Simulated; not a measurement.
# HBr: energies up the ladder

Wanted for HBr: energies up the ladder.

Method: the levels named in each step.

**1. The starting structure**

Bond lengths: Br1–H2 1.401 Å.

Coordinates:

```xyz
2

Br    0.0000    0.0000    0.0000
H     0.0000    0.0000    1.4015
```

**2. A rough first relaxation, PBE-D4/def2-SVP**

Input file input.yaml:

```yaml
crystal:
  periodic: [false, false, false]
  atoms:
    - { symbol: Br, position_ang: [0.0, 0.0, 0.0] }
    - { symbol: H, position_ang: [0.0, 0.0, 1.40147] }
basis:
  gaussian: { orbitals: def2-SVP }
hamiltonian:
  xc: pbe
  dispersion: d4
relax:
  f_tol: 0.03
  max_steps: 200
```

Command:

```console
dft run input.yaml --threads 2 --pin off --max-ram 5120MiB --backend cpu --events-out ev --progress --plain --runs-dir out
```

Further steps of the session: Relaxation, PBE0-D4/def2-TZVPP; Frequencies, PBE0-D4/def2-TZVPP; Single point, PBE-D4/def2-TZVPP; Single point, r2SCAN-D4/def2-TZVPP; Single point, B3LYP-D4/def2-TZVPP; Single point, wB97M-V/def2-TZVPP; Single point, B2PLYP/def2-TZVPP; Single point, LDA/def2-TZVPP; Single point, PBE0-D4/def2-SVP; Single point, PBE-D4/def2-SVP; Single point, CCSD(T)/def2-TZVPP; Single point, CCSD(T)/def2-QZVPP; The cation of multiplicity 2 at the same geometry, PBE0-D4/def2-TZVPP; The cation of multiplicity 2 at the same geometry, PBE-D4/def2-TZVPP; The cation of multiplicity 2 at the same geometry, r2SCAN-D4/def2-TZVPP; The cation of multiplicity 2 at the same geometry, B3LYP-D4/def2-TZVPP; The cation of multiplicity 2 at the same geometry, wB97M-V/def2-TZVPP; The cation of multiplicity 2 at the same geometry, B2PLYP/def2-TZVPP; The cation of multiplicity 2 at the same geometry, CCSD(T)/def2-TZVPP; The cation of multiplicity 2 at the same geometry, CCSD(T)/def2-QZVPP.

**Question.** What will these runs give? Wanted: Br1–H2 at PBE0-D4/def2-TZVPP; frequencies at PBE0-D4/def2-TZVPP; vertical ionisation energy, CCSD(T)/CBS.

**Answer**, as computed:

| quantity | value |
| --- | --- |
| Br1–H2 at PBE0-D4/def2-TZVPP | 1.420 Å |
| frequencies at PBE0-D4/def2-TZVPP | 2668 cm⁻¹ |
| vertical ionisation energy, CCSD(T)/CBS | 11.898 eV |

The geometry at PBE0-D4/def2-TZVPP gives a rotational constant B of 8.3996 cm⁻¹ for the commonest isotopes; measured is 8.3516 cm⁻¹ (“Infrared Spectrum of Hydrobromic Aid”, 1960, pmc:5287044), a miss of +0.6 %. Measured dipole moment of BrH: 0.8272 D (Liu, Meijer, Perez-Rios, Phys. Chem. Chem. Phys. 22 (2020) 24191). This calculation gives 0.93 D (+13.0 %). 2 values of this kind are on record in papers (0.827 to 0.8272 D); this one was drawn at random among those near their median. That is PBE0-D4/def2-TZVPP. No mode is imaginary, so the geometry is a minimum. Measured frequency of BrH: 2558.94 cm⁻¹ (“Infrared Spectrum of Hydrobromic Aid”, 1960, pmc:5287044). This calculation gives 2668 cm⁻¹ (+4.3 %). 2 values of this kind are on record in papers (2558.56 to 2558.94 cm⁻¹); this one was drawn at random among those near their median, those with a stated uncertainty first. The calculated value is harmonic. For the vertical ionisation energy, B3LYP-D4/def2-TZVPP comes nearest to CCSD(T)/CBS (-0.10 eV) and CCSD(T)/def2-TZVPP is farthest (-0.25 eV). Measured ionisation energy of BrH: 11.67 eV (a printed reference work, textbook). This calculation gives 11.90 eV (+0.23 eV). The calculated value is vertical, without zero-point energy; a measured adiabatic one lies lower.

**Sources of the measured values.**

Compiled equilibrium bond lengths of gaseous HBr are 0.1414 nm from spectroscopy [12] and 1.4145 Å from microwave spectroscopy [14]; a bond length of 1.41 Å is also tabulated [13]. Rotational constants were obtained from infrared line positions of the gas in an absorption cell, with a grating spectrometer that fully separated the lines of the two bromine isotopes [8]. For H⁷⁹Br, B₀ is 8.3516 ± 0.0001 cm⁻¹ and B₁ is 8.1190 ± 0.0001 cm⁻¹; for H⁸¹Br they are 8.3490 ± 0.0002 and 8.1165 ± 0.0002 cm⁻¹ [8]. The derived equilibrium constant of H⁷⁹Br, Bₑ = 8.4678 ± 0.0001 cm⁻¹ [8], is the one that corresponds to a calculated minimum-energy geometry. A compiled B of 8.46 cm⁻¹ [7] lies close to this equilibrium constant and well above B₀. The same infrared study places the fundamental of H⁷⁹Br at 2558.939 ± 0.001 cm⁻¹, and the first overtone at 5027.378 cm⁻¹ for H⁷⁹Br and 5026.636 cm⁻¹ for H⁸¹Br [8]. It also quotes a third overtone of H⁷⁹Br at 9694.495 cm⁻¹ from earlier photographic work [8]. Anharmonic analysis of the band centres gives a harmonic frequency ωₑ of 2649.855 cm⁻¹ for H⁷⁹Br [8]. Anharmonicity thus lowers the fundamental by about 91 cm⁻¹, and a harmonic calculation belongs beside ωₑ. Of the compiled stretching frequencies, 2558 cm⁻¹ for the vapour [18] matches the fundamental and 2650 cm⁻¹ [12] the harmonic value.

The compiled dissociation energies are 87.5 kcal/mol at 298 K [1], 87 kcal/mol [3] and 362 kJ/mol [2], which agree to within about 4 kJ/mol. A static well depth computed without spin-orbit coupling lies higher than the dissociation energy at absolute zero for two reasons: the zero-point energy of the molecule takes away about 16 kJ/mol, and the spin-orbit stabilisation of the free bromine atom about 15 kJ/mol more. At 298 K, thermal enthalpy restores about 4 kJ/mol. The enthalpy of formation of the gas from the elements is compiled as −36.2 kJ/mol [4, 5] and as −8.66 kcal/mol [6], the same value in different units; at 298 K the reference state of bromine is the liquid, so a calculation that starts from gaseous Br₂ must also include its vaporisation. The permanent dipole moment is compiled as 2.74 × 10⁻³⁰ C m [9], 0.82 D [10] and 0.827 D [11], which agree to about one per cent. Mean polarisability volumes are 3.49 Å³ from molar refraction [16], 3.58 × 10⁻²⁴ cm³ in an older compilation [15] and 3.61 × 10⁻²⁴ cm³ [17]; 1 Å³ equals 10⁻²⁴ cm³, so these values span 0.12 Å³. For the deuterated molecule DBr, the magnitude of the ⁷⁹Br nuclear quadrupole coupling is compiled as 533 MHz [19]. Comparison with a computed electric field gradient also requires the quadrupole moment of the ⁷⁹Br nucleus.

Sources

[1] a printed reference work, on bond dissociation energies of gaseous molecules
[2] a printed reference work, on chemical bonds, bond energies and intermolecular forces
[3] a printed reference work, on electronegativity, bond polarity and oxidation numbers
[4] a printed reference work, on thermochemical and physical properties of inorganic compounds
[5] a printed reference work, on standard thermodynamic data of elements and compounds
[6] a printed reference work, on heats and free energies of formation of compounds
[7] a printed reference work, on rotational energy levels and spectroscopy of linear molecules
[8] "Infrared Spectrum of Hydrobromic Aid" (1960, doi:10.6028/jres.064A.039)
[9] a printed reference work, on preparation and properties of halogens and hydrogen halides
[10] a printed reference work, on bond lengths and dipole moments of small molecules
[11] a printed reference work, on permittivity and dipole moments of gases
[12] a printed reference work, on molecular spectroscopy data for small molecules
[13] a printed reference work, on bond energies and bond lengths of simple molecules
[14] a printed reference work, on bond lengths and angles of gas-phase inorganic molecules
[15] a printed reference work, on heats of formation and intermolecular forces of molecules
[16] a printed reference work, on dipole moments and polarizabilities of small molecules
[17] a printed reference work, on molecular dipole moments, polarizabilities and electron affinities
[18] a printed reference work, on XH stretching frequencies of simple hydrides
[19] a printed reference work, on nuclear quadrupole coupling in diatomic halides

From “Infrared Spectrum of Hydrobromic Aid”, 1960, pmc:5287044, for the gas of BrH: rotational constant 8.3516 ± 0.0001 cm⁻¹; vibrational band 2558.94 ± 0.001 cm⁻¹.

From Liu, Meijer, Perez-Rios, Phys. Chem. Chem. Phys. 22 (2020) 24191, for the gas of BrH: dipole moment 0.8272 D.

A printed reference work, textbook reports, for the gas of BrH: ionisation energy 11.67 eV.

Time and hardware: 18 of the runs behind this (inputs of 2 atoms) took 0.65 to 23 s of wall time each (median 2 s), on 2 threads of Intel Xeon at 2.5 GHz (Skylake/Cascade Lake). Of these: LDA/def2-TZVPP single point, 0.65 s; PBE-D4/def2-TZVPP single point, 0.73 s; B3LYP-D4/def2-TZVPP single point, 1.1 s; r2SCAN-D4/def2-TZVPP single point, 1.7 s; CCSD(T)/def2-TZVPP single point, 2 s; CCSD(T)/def2-QZVPP single point, 11 s. Each time covers all that its run computed. The hosts were shared, and the program was a development build.
